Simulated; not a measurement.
# MnO (Fm-3m): zero-pressure volume and bulk modulus with rPW86-PBE + rVV10, part 2 of 4

What volume and stiffness does rPW86-PBE + rVV10 with U = 3.9 eV on Mn 3d give for MnO (Fm-3m)?

DFT rPW86-PBE + rVV10 with U = 3.9 eV on Mn 3d, scalar-relativistic, plane waves, PAW. The steps go on from the part before.

### Step 3. Stepping to 11.793 Å³/atom

The input, input.yaml:

```yaml
crystal:
  lattice:
    - [0.0, 2.2761790232, 2.2761790232]
    - [2.2761790232, 0.0, 2.2761790232]
    - [2.2761790232, 2.2761790232, 0.0]
  atoms:
    - { symbol: Mn, position: [0.0, 0.0, 0.0], spin: 4.69 }
    - { symbol: O, position: [0.5, 0.5, 0.5] }
basis:
  ecutwfc: 420
  ecutrho_ratio: 4
kpoints:
  mp_grid: { grid: [10, 10, 10] }
hamiltonian:
  xc: { exchange: rpw86, correlation: pbe }
  dispersion: rvv10
  hubbard:
    sites:
      - { species: Mn, l: d, u_eff: 3.9, starting_ns: start.occupation_matrices }
    ns_hold: { iters: 6 }
scf:
  occupations: { method: gaussian, width: 0.05 }
  lower_state_search: "off"
output:
  forces: true
  stress: true
  eigenvalues: true
  populations: true
  hubbard: { sites: [{ species: Mn, l: d }] }
magnetization:
  spin_polarized: true
```

start.occupation_matrices holds the open shells' occupation matrices from the neighbouring geometry.

The run is started by

```console
$ dft run input.yaml --threads 4 --pin off --max-ram 8192MiB --backend cpu --events-out ev --progress --plain --runs-dir out
```

What it wrote:

```text
Warning: RAYON_NUM_THREADS=4 ignored (pool sized by the plan → 4); use --threads N
Mn: projections on atomic orbitals take those of the free atom [Ne] 3s2 3p6 3d5 4s2, of charge +0.00 (hamiltonian.pseudopotentials.projection_atoms); the dataset's partial waves leave at most 9.0e-7 of an orbital's norm unspanned inside its sphere
O: projections on atomic orbitals take those of the free atom [He] 2s2 2p4, of charge +0.00 (hamiltonian.pseudopotentials.projection_atoms); the dataset's partial waves leave at most 1.9e-8 of an orbital's norm unspanned inside its sphere
hamiltonian.hubbard.sites[].starting_ns: atoms 0 take their starting occupation matrices from start.occupation_matrices, whose run converged (SHA-256 )
Engine: dft, x86_64-unknown-linux-gnu
Pseudopotentials: kind: paw
Pseudopotential: Mn, paw, valence charge 15, recommended cutoff 420 eV (normal), Mn.paw
Pseudopotential: O, paw, valence charge 6, recommended cutoff 420 eV (normal), O.paw
Functional definition: unnamed
  exchange = rpw86_x
  correlation = pbe_c + rvv10(6.3, 0.0093)
Crystal: 2 atoms, lattice volume = 23.586 Å³
Basis set: ecut = 420 eV, 459 PW (Γ), exchange–correlation on 48×48×48 points (8 copies of the dense FFT grid, shifted against one another)
Bands: 17, of which v1, the nominal top of the filled ones, is band 11 counted from 1 (10 counted from 0)
Symmetry: 48 space group operations
Space group: Fm-3m (ITA 225), of the structure as read, at distance tolerance 2.9e-5 Å
Magnetic group: BNS 225.116 (UNI 1618), of the structure as read, at distance tolerance 2.9e-5 Å
k-points: 47 of 1000
Non-local potential: Mn, projectors of the file, l = 0: 3, l = 1: 2, l = 2: 3, l = 3: 1
Non-local potential: O, projectors of the file, l = 0: 2, l = 1: 2, l = 2: 1
PAW form: soft (Blöchl's): semilocal exchange-correlation on the pseudo side does not see the compensation charge
rVV10 density: all electrons in the spheres
PAW frozen core: Mn, regenerated for the run's functional, and the local potential with it (the file was generated under x = pbe(κ = 0.804, μ = 0.2195149727645171), c = pbe(β = 0.06672455060314922))
PAW frozen core: O, regenerated for the run's functional, and the local potential with it (the file was generated under x = pbe(κ = 0.804, μ = 0.2195149727645171), c = pbe(β = 0.06672455060314922))
PAW one-centre angular grid: Mn, 590 points (default); XC on 96 Gauss nodes
PAW one-centre angular grid: O, 110 points (default); XC on 64 Gauss nodes
Initial density: superposition of atomic densities (chi_scale 0.1, normalization cell, long waves kept (reshape's long-wave potential 0.00 eV rms))
Starting moments: Σ|m| = 4.69 μB on 1 of 2 sites
Initial wavefunctions: pseudopotential atomic-orbital guess
Functional: x = rpw86, c = pbe(β = 0.06672455060314922) + rvv10(b = 6.3, C = 0.0093)
SCF iter   1: F=—  HF=-4493.483136 eV  |F-HF|=—  |Δ(HF+E_count)|=         —  Δρ=9.24e-2 (↑9.24e-2 ↓8.31e-2)  dr2=5.30e0  dr2_m=1.92e-1  M=4.997 μB ∫|m|=4.997 μB  β_m=1.00  ethr=3.10e-3  ⟨swp⟩=3.8  Hψ=6594  notcnv=0
preconditioner: auto → none  [metal: Δε(μ)=0.041 eV  Ē_g=13.370 eV  σ=0.050 eV  W_gap=0.40  n_scr=8 (ndim 8)  ℏωp=27.6 eV  f_vac=0.000  D(μ)=0.11/eV (n_scr^D=0)  sad-step TF]
SCF iter   2: F=—  HF=-4492.776321 eV  |F-HF|=—  |Δ(HF+E_count)|=   7.07e-1  Δρ=5.06e-2 (↑5.06e-2 ↓2.00e-2)  dr2=9.93e-1  dr2_m=7.08e-2  M=5.000 μB ∫|m|=5.000 μB  β_m=1.00  ethr=3.10e-3  ⟨swp⟩=2.8  Hψ=3763  notcnv=0  defer=156
SCF iter   3: F=—  HF=-4492.576453 eV  |F-HF|=—  |Δ(HF+E_count)|=   2.00e-1  Δρ=1.55e-2 (↑1.55e-2 ↓9.88e-3)  dr2=1.24e-1  dr2_m=5.89e-3  M=5.000 μB ∫|m|=5.000 μB  β_m=1.00  ethr=3.10e-3  ⟨swp⟩=3.2  Hψ=3090  notcnv=0  defer=156
SCF iter   4: F=—  HF=-4492.604785 eV  |F-HF|=—  |Δ(HF+E_count)|=   2.83e-2  Δρ=8.89e-3 (↑8.89e-3 ↓4.36e-3)  dr2=1.40e-2  dr2_m=2.22e-3  M=5.000 μB ∫|m|=5.000 μB  β_m=1.00  ethr=5.93e-4  ⟨swp⟩=2.5  Hψ=2390  notcnv=0  defer=156
SCF iter   5: F=—  HF=-4492.635168 eV  |F-HF|=—  |Δ(HF+E_count)|=   3.04e-2  Δρ=1.80e-3 (↑8.43e-4 ↓1.80e-3)  dr2=9.71e-4  dr2_m=1.49e-4  M=5.000 μB ∫|m|=5.000 μB  β_m=0.30  ethr=6.66e-5  ⟨swp⟩=2.4  Hψ=3256  notcnv=0  defer=156
Mixer restart at iter 5: flushing history
spin-set hold released at iteration 5 (site moments contracting): the magnetisation degrees of freedom join the quasi-Newton model from the next iteration; the mixer history was flushed
SCF iter   6: F=—  HF=-4492.644430 eV  |F-HF|=—  |Δ(HF+E_count)|=   9.26e-3  Δρ=8.69e-4 (↑8.69e-4 ↓6.85e-4)  dr2=1.63e-4  dr2_m=6.58e-5  M=5.000 μB ∫|m|=5.000 μB  β_m=0.63  ethr=4.62e-6  ⟨swp⟩=2.1  Hψ=1893  notcnv=0  defer=156
SCF iter   7: F=—  HF=-4492.654897 eV  |F-HF|=—  |Δ(HF+E_count)|=   1.05e-2  Δρ=2.71e-3 (↑2.53e-3 ↓2.71e-3)  dr2=5.50e-3  dr2_m=3.25e-5  M=5.000 μB ∫|m|=5.000 μB  β_m=0.63  ethr=7.78e-7  ⟨swp⟩=2.3  Hψ=2914  notcnv=0  defer=156
Mixer restart at iter 7: flushing history
SCF iter   8: F=—  HF=-4492.653700 eV  |F-HF|=—  |Δ(HF+E_count)|=         —  Δρ=1.49e-4 (↑6.61e-5 ↓1.49e-4)  dr2=3.96e-6  dr2_m=1.70e-6  M=5.000 μB ∫|m|=5.000 μB  β_m=0.63  ethr=7.78e-7  ⟨swp⟩=2.2  Hψ=2813  notcnv=0  defer=156
SCF iter   9: F=—  HF=-4492.653782 eV  |F-HF|=—  |Δ(HF+E_count)|=   8.24e-5  Δρ=1.13e-4 (↑1.13e-4 ↓3.60e-5)  dr2=2.22e-6  dr2_m=7.53e-7  M=5.000 μB ∫|m|=5.000 μB  β_m=0.80  ethr=1.89e-8  ⟨swp⟩=2.0  Hψ=2364  notcnv=0  defer=156
SCF iter  10: F=—  HF=-4492.653804 eV  |F-HF|=—  |Δ(HF+E_count)|=   2.22e-5  Δρ=1.98e-4 (↑1.50e-4 ↓1.98e-4)  dr2=2.14e-5  dr2_m=5.81e-7  M=5.000 μB ∫|m|=5.000 μB  β_m=0.60  ethr=1.06e-8  ⟨swp⟩=2.1  Hψ=2403  notcnv=0  defer=156
SCF iter  11: F=—  HF=-4492.653799 eV  |F-HF|=—  |Δ(HF+E_count)|=   5.38e-6  Δρ=5.93e-5 (↑5.93e-5 ↓8.17e-6)  dr2=6.27e-7  dr2_m=1.91e-7  M=5.000 μB ∫|m|=5.000 μB  β_m=0.55  ethr=1.06e-8  ⟨swp⟩=2.1  Hψ=2087  notcnv=0  defer=156
SCF iter  12: F=-4492.653799 eV  HF=-4492.653799 eV  |F-HF|=1.62e-9  |Δ(HF+E_count)|=   1.44e-7  Δρ=2.18e-5 (↑1.31e-5 ↓2.18e-5)  dr2=2.40e-8  dr2_m=6.47e-8  M=5.000 μB ∫|m|=5.000 μB  ethr=4.76e-10  ⟨swp⟩=4.8  Hψ=6898  notcnv=0
SCF 1 converged in 12 iterations: F = -4492.653799 eV  dr2 = 2.40e-8
SCF converged after 12 iterations
Magnetization: 5.0000 μB (13.0000 up, 8.0000 down)
Absolute magnetization: 5.0000 μB (∫|ρ↑−ρ↓|, with the PAW one-centre terms)
Spin contamination: 0.0053 ħ² per cell (⟨S²⟩ above its minimum at these occupations)
Per-site moments (μB) at R_I (Å): [(4.322491529009601, 0.9389238470700001), (0.1768227734669541, 0.9389238470700001)]
Free energy (F): -4492.653799 eV
Harris-Foulkes:  -4492.653799 eV  (|F-HF|=1.62e-9)
Internal energy: -4492.653728 eV  (E = F + TS)
E sigma→0 (E₀):  -4492.653763 eV
Entropy (-TS):   -0.000070 eV (-0.035 meV/atom)
Fermi energy:    11.487463 eV
--- Per-component energies (eV) ---
  E_band       = -280.169587
  E_kinetic    = 472.053530
  E_local      = -2307.797218  (includes V_loc(G=0)·N_el)
  E_nonlocal   = 299.484046
  E_hartree    = 923.320056
  E_xc         = -183.335546
  E_vxc        = -235.184283  (∫ρ·V_xc dr)
  E_hubbard    = 0.486515  (on-site DFT+U / exact-exchange correction)
  E_vhub       = -9.245163  (the Hubbard potential's part of the band-sum identity)
  E_paw        = -1493.960226  (= ΣΔE_a)
  E_vpaw       = -346.128403  (= ΣTr[D̂ρ^β])
  E_aug_tail   = 0.003135  (compensation charges beyond the density's cutoff)
  E_ewald      = -2202.796801
  E_core_change = -0.111221  (= ΣΔE_core)
  E_smearing   = -0.000070  (= −TS)
  E_closure    = 0.000000  (closes the sum)
  Σ components = -4492.653799   (vs F -4492.653799, Δ=0.00e0)
--- Specified on-site occupations, and those of the state reported ---
  electrons in the specified blocks: 5.2616 specified, 5.2401 found
  site 0 (l=d) ↓: largest change of an orbital's occupation 0.0071; electrons 0.2761 specified, 0.2532 found; spectral distance 0.0112
  site 0 (l=d) ↑: largest change of an orbital's occupation 0.0003; electrons 4.9855 specified, 4.9869 found; spectral distance 0.0006
--- Forces (eV/Å), atoms counted from 1 ---
  atom   1  Mn    -0.00000000     0.00000000     0.00000000
  atom   2  O      0.00000000    -0.00000000    -0.00000000
  max |Σ_I F_I| component: 1.55e-29 eV/Å
--- Stress (GPa, compression-positive) ---
       -0.624109      -0.000000      -0.000000
       -0.000000      -0.624109       0.000000
       -0.000000       0.000000      -0.624109
  P = ⅓ Tr σ = -0.6241 GPa (-6.241 kbar)
--- Band table (eV; the first three rows and the last of 94) ---
  k-point 0 ↑: bands = ["-69.9317", "-38.5325", "-38.5325", "-38.5325", "-7.1671", "6.9231", "6.9231", "6.9231", "7.4087", "7.4087", "9.0864", "9.0864", "9.0864", "11.4494", "26.1813", "27.9857", "27.9857"]
  k-point 1 ↑: bands = ["-69.9313", "-38.5369", "-38.5331", "-38.5331", "-7.0913", "6.7276", "6.8814", "6.8814", "7.1804", "7.1804", "8.6118", "9.4616", "9.4616", "12.2058", "24.8644", "27.4965", "27.4965"]
  k-point 2 ↑: bands = ["-69.9304", "-38.5483", "-38.5346", "-38.5346", "-6.8859", "6.0020", "6.4110", "6.4110", "7.2422", "7.2422", "8.2764", "10.1548", "10.1548", "13.5183", "22.7458", "26.1801", "26.1801"]
  k-point 46 ↓: bands = ["-64.8665", "-33.6884", "-33.6788", "-33.6687", "-5.8772", "6.9191", "7.4942", "7.7486", "14.6017", "15.4785", "15.5977", "16.1761", "16.1985", "20.1299", "21.2001", "22.0187", "24.2914"]
Occupation matrices written to <dir>
--- Löwdin populations: 2 sites ---
  site symbol       q [e]    m [muB]
     0     Mn     13.7474     4.7698
     1      O      7.1250     0.2117
  spilling = 0.006077 (of n_electrons = 21.000000)
--- Occupation matrices: 1 shell (run DFT+U table (all-electron-ortho-atomic); ε = 4.14e-3) ---
  Mn0 d_3D: site group Oh (m-3m)
  Mn0 d_3D up     Tr n = 4.9869  λ = 0.995 0.995 0.999 0.999 0.999  [2× z2 0.50 (Eg 1.00) Eg(1.00) | 3× xz 0.33 (T2g 1.00) T2g(1.00)]
  Mn0 d_3D dn     Tr n = 0.2532  λ = 0.028 0.028 0.028 0.085 0.085  [3× xz 0.33 (T2g 1.00) T2g(1.00) | 2× z2 0.50 (Eg 1.00) Eg(1.00)]
  specified occupation → Mn0 d_3D up: matrix, ‖Δ‖_F = 0.0006, Tr Δ = -0.0014, displaced = 0.0007, d_λ = 0.0006; orbital distance = 0.0000
  specified occupation → Mn0 d_3D dn: matrix, ‖Δ‖_F = 0.0112, Tr Δ = +0.0230, displaced = 0.0115, d_λ = 0.0112; orbital distance = 0.0000
  Tr n, λ and their labels are of the run-group-symmetrised matrices; stabiliser: 48 of 96 elements of G0×{1,Θ} (closed), max defect 2.3e-15 at τ = 8.8e-4
```

It took 1.2 s on 4 threads of Intel Xeon 6975P-C (Granite Rapids), shared host; peak memory 0.4 GiB.

Read off: volume 11.793 Å³/atom, pressure -0.62 GPa, mesh gap 0.01 eV, spin moments in the atoms' spheres Mn 4.32; O 0.18 μB.

### Step 4. Stepping to 11.741 Å³/atom

Edit input.yaml of step 3 so:

```diff
@@ -2,7 +2,7 @@
   lattice:
-    - [0.0, 2.2761790232, 2.2761790232]
-    - [2.2761790232, 0.0, 2.2761790232]
-    - [2.2761790232, 2.2761790232, 0.0]
+    - [0.0, 2.272807243, 2.272807243]
+    - [2.272807243, 0.0, 2.272807243]
+    - [2.272807243, 2.272807243, 0.0]
   atoms:
-    - { symbol: Mn, position: [0.0, 0.0, 0.0], spin: 4.69 }
+    - { symbol: Mn, position: [0.0, 0.0, 0.0], spin: 4.75 }
     - { symbol: O, position: [0.5, 0.5, 0.5] }
```

The open shells start from the occupation matrices of the run at the neighbouring geometry (file start.occupation_matrices).

The run is started by

```console
$ dft run input.yaml --threads 4 --pin off --max-ram 8192MiB --backend cpu --events-out ev --progress --plain --runs-dir out
```

What it wrote:

```text
Warning: RAYON_NUM_THREADS=4 ignored (pool sized by the plan → 4); use --threads N
Mn: projections on atomic orbitals take those of the free atom [Ne] 3s2 3p6 3d5 4s2, of charge +0.00 (hamiltonian.pseudopotentials.projection_atoms); the dataset's partial waves leave at most 9.0e-7 of an orbital's norm unspanned inside its sphere
O: projections on atomic orbitals take those of the free atom [He] 2s2 2p4, of charge +0.00 (hamiltonian.pseudopotentials.projection_atoms); the dataset's partial waves leave at most 1.9e-8 of an orbital's norm unspanned inside its sphere
hamiltonian.hubbard.sites[].starting_ns: atoms 0 take their starting occupation matrices from start.occupation_matrices, whose run converged (SHA-256 )
[... 7 set-up lines as earlier in the session ...]
Crystal: 2 atoms, lattice volume = 23.481 Å³
Basis set: ecut = 420 eV, 459 PW (Γ), exchange–correlation on 48×48×48 points (8 copies of the dense FFT grid, shifted against one another)
Bands: 17, of which v1, the nominal top of the filled ones, is band 11 counted from 1 (10 counted from 0)
[... 2 set-up lines as earlier in the session ...]
Magnetic group: BNS 225.116 (UNI 1618), of the structure as read, at distance tolerance 2.9e-5 Å
k-points: 47 of 1000
[... 3 set-up lines as earlier in the session ...]
rVV10 density: all electrons in the spheres
[... 5 set-up lines as earlier in the session ...]
Starting moments: Σ|m| = 4.75 μB on 1 of 2 sites
[... 2 set-up lines as earlier in the session ...]
SCF iter   1: F=—  HF=-4493.467943 eV  |F-HF|=—  |Δ(HF+E_count)|=         —  Δρ=8.84e-2 (↑8.84e-2 ↓8.48e-2)  dr2=5.19e0  dr2_m=1.62e-1  M=4.999 μB ∫|m|=4.999 μB  β_m=1.00  ethr=3.10e-3  ⟨swp⟩=3.8  Hψ=6597  notcnv=0
preconditioner: auto → none  [insulator: Δε(μ)=0.079 eV  Ē_g=13.430 eV  σ=0.050 eV  W_gap=0.71  n_scr=8 (ndim 8)  ℏωp=27.6 eV  f_vac=0.000  D(μ)=0.06/eV (n_scr^D=0)  ε∞_Penn≈5.2]
SCF iter   2: F=—  HF=-4492.608792 eV  |F-HF|=—  |Δ(HF+E_count)|=   8.59e-1  Δρ=2.99e-2 (↑2.46e-2 ↓2.99e-2)  dr2=5.16e-1  dr2_m=4.08e-2  M=5.000 μB ∫|m|=5.000 μB  β_m=1.00  ethr=3.10e-3  ⟨swp⟩=2.9  Hψ=4115  notcnv=0  defer=126
SCF iter   3: F=—  HF=-4492.568588 eV  |F-HF|=—  |Δ(HF+E_count)|=   4.02e-2  Δρ=1.12e-2 (↑1.12e-2 ↓1.00e-2)  dr2=6.94e-2  dr2_m=1.05e-3  M=5.000 μB ∫|m|=5.000 μB  β_m=1.00  ethr=2.46e-3  ⟨swp⟩=2.0  Hψ=2467  notcnv=0  defer=126
SCF iter   4: F=—  HF=-4492.614620 eV  |F-HF|=—  |Δ(HF+E_count)|=   4.60e-2  Δρ=6.72e-3 (↑6.72e-3 ↓5.40e-3)  dr2=1.32e-2  dr2_m=5.25e-4  M=5.000 μB ∫|m|=5.000 μB  β_m=0.30  ethr=3.31e-4  ⟨swp⟩=2.4  Hψ=2469  notcnv=0  defer=126
Mixer restart at iter 4: flushing history
spin-set hold released at iteration 4 (site moments contracting): the magnetisation degrees of freedom join the quasi-Newton model from the next iteration; the mixer history was flushed
SCF iter   5: F=—  HF=-4492.633744 eV  |F-HF|=—  |Δ(HF+E_count)|=   1.91e-2  Δρ=4.33e-3 (↑4.33e-3 ↓3.27e-3)  dr2=5.50e-3  dr2_m=3.38e-4  M=5.000 μB ∫|m|=5.000 μB  β_m=0.62  ethr=6.26e-5  ⟨swp⟩=2.1  Hψ=1942  notcnv=0  defer=126
SCF iter   6: F=—  HF=-4492.657415 eV  |F-HF|=—  |Δ(HF+E_count)|=   2.37e-2  Δρ=4.59e-3 (↑4.01e-3 ↓4.59e-3)  dr2=1.46e-2  dr2_m=3.42e-5  M=5.000 μB ∫|m|=5.000 μB  β_m=0.46  ethr=2.62e-5  ⟨swp⟩=2.0  Hψ=2950  notcnv=0  defer=126
SCF iter   7: F=—  HF=-4492.653905 eV  |F-HF|=—  |Δ(HF+E_count)|=   3.51e-3  Δρ=5.97e-4 (↑5.97e-4 ↓2.90e-4)  dr2=5.72e-5  dr2_m=3.26e-5  M=5.000 μB ∫|m|=5.000 μB  β_m=0.46  ethr=2.62e-5  ⟨swp⟩=2.0  Hψ=2583  notcnv=0  defer=127
Mixer restart at iter 7: flushing history
SCF iter   8: F=—  HF=-4492.653912 eV  |F-HF|=—  |Δ(HF+E_count)|=         —  Δρ=1.80e-4 (↑1.80e-4 ↓1.60e-4)  dr2=1.89e-6  dr2_m=5.51e-6  M=5.000 μB ∫|m|=5.000 μB  β_m=0.46  ethr=2.72e-7  ⟨swp⟩=1.8  Hψ=2259  notcnv=0  defer=127
SCF iter   9: F=—  HF=-4492.653914 eV  |F-HF|=—  |Δ(HF+E_count)|=   2.28e-6  Δρ=1.30e-4 (↑1.30e-4 ↓8.38e-5)  dr2=1.02e-6  dr2_m=2.22e-6  M=5.000 μB ∫|m|=5.000 μB  β_m=0.73  ethr=9.00e-9  ⟨swp⟩=2.3  Hψ=2330  notcnv=0  defer=127
SCF iter  10: F=—  HF=-4492.653916 eV  |F-HF|=—  |Δ(HF+E_count)|=   2.15e-6  Δρ=5.97e-5 (↑5.97e-5 ↓5.26e-5)  dr2=2.33e-6  dr2_m=3.34e-8  M=5.000 μB ∫|m|=5.000 μB  β_m=0.55  ethr=4.88e-9  ⟨swp⟩=2.0  Hψ=2260  notcnv=0  defer=127
SCF iter  11: F=-4492.653916 eV  HF=-4492.653916 eV  |F-HF|=6.66e-8  |Δ(HF+E_count)|=   6.51e-7  Δρ=1.39e-5 (↑1.39e-5 ↓9.65e-6)  dr2=8.32e-8  dr2_m=7.29e-9  M=5.000 μB ∫|m|=5.000 μB  ethr=4.76e-10  ⟨swp⟩=5.3  Hψ=7285  notcnv=0
SCF 1 converged in 11 iterations: F = -4492.653916 eV  dr2 = 8.32e-8
SCF converged after 11 iterations
Magnetization: 5.0000 μB (13.0000 up, 8.0000 down)
Absolute magnetization: 5.0000 μB (∫|ρ↑−ρ↓|, with the PAW one-centre terms)
Spin contamination: 0.0053 ħ² per cell (⟨S²⟩ above its minimum at these occupations)
Per-site moments (μB) at R_I (Å): [(4.319137665591432, 0.9375329877374999), (0.1783186508573274, 0.9375329877374999)]
Free energy (F): -4492.653916 eV
Harris-Foulkes:  -4492.653916 eV  (|F-HF|=6.66e-8)
Internal energy: -4492.653847 eV  (E = F + TS)
E sigma→0 (E₀):  -4492.653881 eV
Entropy (-TS):   -0.000069 eV (-0.034 meV/atom)
Fermi energy:    11.573727 eV
--- Per-component energies (eV) ---
  E_band       = -278.701256
  E_kinetic    = 472.206707
  E_local      = -2302.874066  (includes V_loc(G=0)·N_el)
  E_nonlocal   = 299.517413
  E_hartree    = 921.542637
  E_xc         = -183.382561
  E_vxc        = -235.247307  (∫ρ·V_xc dr)
  E_hubbard    = 0.488949  (on-site DFT+U / exact-exchange correction)
  E_vhub       = -9.242706  (the Hubbard potential's part of the band-sum identity)
  E_paw        = -1493.980117  (= ΣΔE_a)
  E_vpaw       = -346.146927  (= ΣTr[D̂ρ^β])
  E_aug_tail   = 0.003131  (compensation charges beyond the density's cutoff)
  E_ewald      = -2206.064718
  E_core_change = -0.111221  (= ΣΔE_core)
  E_smearing   = -0.000069  (= −TS)
  E_closure    = 0.000000  (closes the sum)
  Σ components = -4492.653916   (vs F -4492.653916, Δ=0.00e0)
--- Specified on-site occupations, and those of the state reported ---
  electrons in the specified blocks: 5.2401 specified, 5.2413 found
  site 0 (l=d) ↓: largest change of an orbital's occupation 0.0004; electrons 0.2532 specified, 0.2545 found; spectral distance 0.0007
  site 0 (l=d) ↑: largest change of an orbital's occupation 0.0000; electrons 4.9869 specified, 4.9868 found; spectral distance 0.0000
--- Forces (eV/Å), atoms counted from 1 ---
  atom   1  Mn    -0.00000000     0.00000000    -0.00000000
  atom   2  O      0.00000000    -0.00000000     0.00000000
  max |Σ_I F_I| component: 1.53e-29 eV/Å
--- Stress (GPa, compression-positive) ---
        0.005853       0.000000       0.000000
        0.000000       0.005853      -0.000000
       -0.000000      -0.000000       0.005853
  P = ⅓ Tr σ = 0.0059 GPa (0.059 kbar)
--- Band table (eV; the first three rows and the last of 94) ---
  k-point 0 ↑: bands = ["-69.8506", "-38.4516", "-38.4516", "-38.4516", "-7.1244", "6.9976", "6.9976", "6.9976", "7.4869", "7.4869", "9.1457", "9.1457", "9.1457", "11.5432", "26.2693", "28.0966", "28.0966"]
  k-point 1 ↑: bands = ["-69.8502", "-38.4561", "-38.4522", "-38.4522", "-7.0479", "6.7982", "6.9539", "6.9539", "7.2550", "7.2550", "8.6761", "9.5275", "9.5275", "12.2982", "24.9613", "27.6124", "27.6124"]
  k-point 2 ↑: bands = ["-69.8493", "-38.4677", "-38.4538", "-38.4538", "-6.8406", "6.0623", "6.4760", "6.4760", "7.3191", "7.3191", "8.3482", "10.2290", "10.2290", "13.6122", "22.8468", "26.2973", "26.2973"]
  k-point 46 ↓: bands = ["-64.7859", "-33.6090", "-33.5992", "-33.5889", "-5.8232", "6.9695", "7.5467", "7.8019", "14.6732", "15.5565", "15.6812", "16.2590", "16.2836", "20.2430", "21.3027", "22.1230", "24.4111"]
Occupation matrices written to <dir>
--- Löwdin populations: 2 sites ---
  site symbol       q [e]    m [muB]
     0     Mn     13.7479     4.7679
     1      O      7.1249     0.2136
  spilling = 0.006057 (of n_electrons = 21.000000)
--- Occupation matrices: 1 shell (run DFT+U table (all-electron-ortho-atomic); ε = 8.89e-4) ---
  Mn0 d_3D: site group Oh (m-3m)
  Mn0 d_3D up     Tr n = 4.9868  λ = 0.995 0.995 0.999 0.999 0.999  [2× z2 0.50 (Eg 1.00) Eg(1.00) | 3× xz 0.33 (T2g 1.00) T2g(1.00)]
  Mn0 d_3D dn     Tr n = 0.2545  λ = 0.028 0.028 0.028 0.085 0.085  [3× xz 0.33 (T2g 1.00) T2g(1.00) | 2× z2 0.50 (Eg 1.00) Eg(1.00)]
  specified occupation → Mn0 d_3D up: matrix, ‖Δ‖_F = 0.0000, Tr Δ = +0.0001, displaced = 0.0000, d_λ = 0.0000; orbital distance = 0.0000
  specified occupation → Mn0 d_3D dn: matrix, ‖Δ‖_F = 0.0007, Tr Δ = -0.0013, displaced = 0.0007, d_λ = 0.0007; orbital distance = 0.0000
  Tr n, λ and their labels are of the run-group-symmetrised matrices; stabiliser: 48 of 96 elements of G0×{1,Θ} (closed), max defect 2.5e-15 at τ = 1.9e-4
```

Run time: 1.1 s. Hardware: 4 threads of Intel Xeon 6975P-C (Granite Rapids), shared host; peak memory 0.39 GiB.

Read off: volume 11.741 Å³/atom, pressure 0.01 GPa, gap on the mesh 0.02 eV, spin moments in the atoms' spheres Mn 4.32; O 0.18 μB.

[end of part 2 of 4]
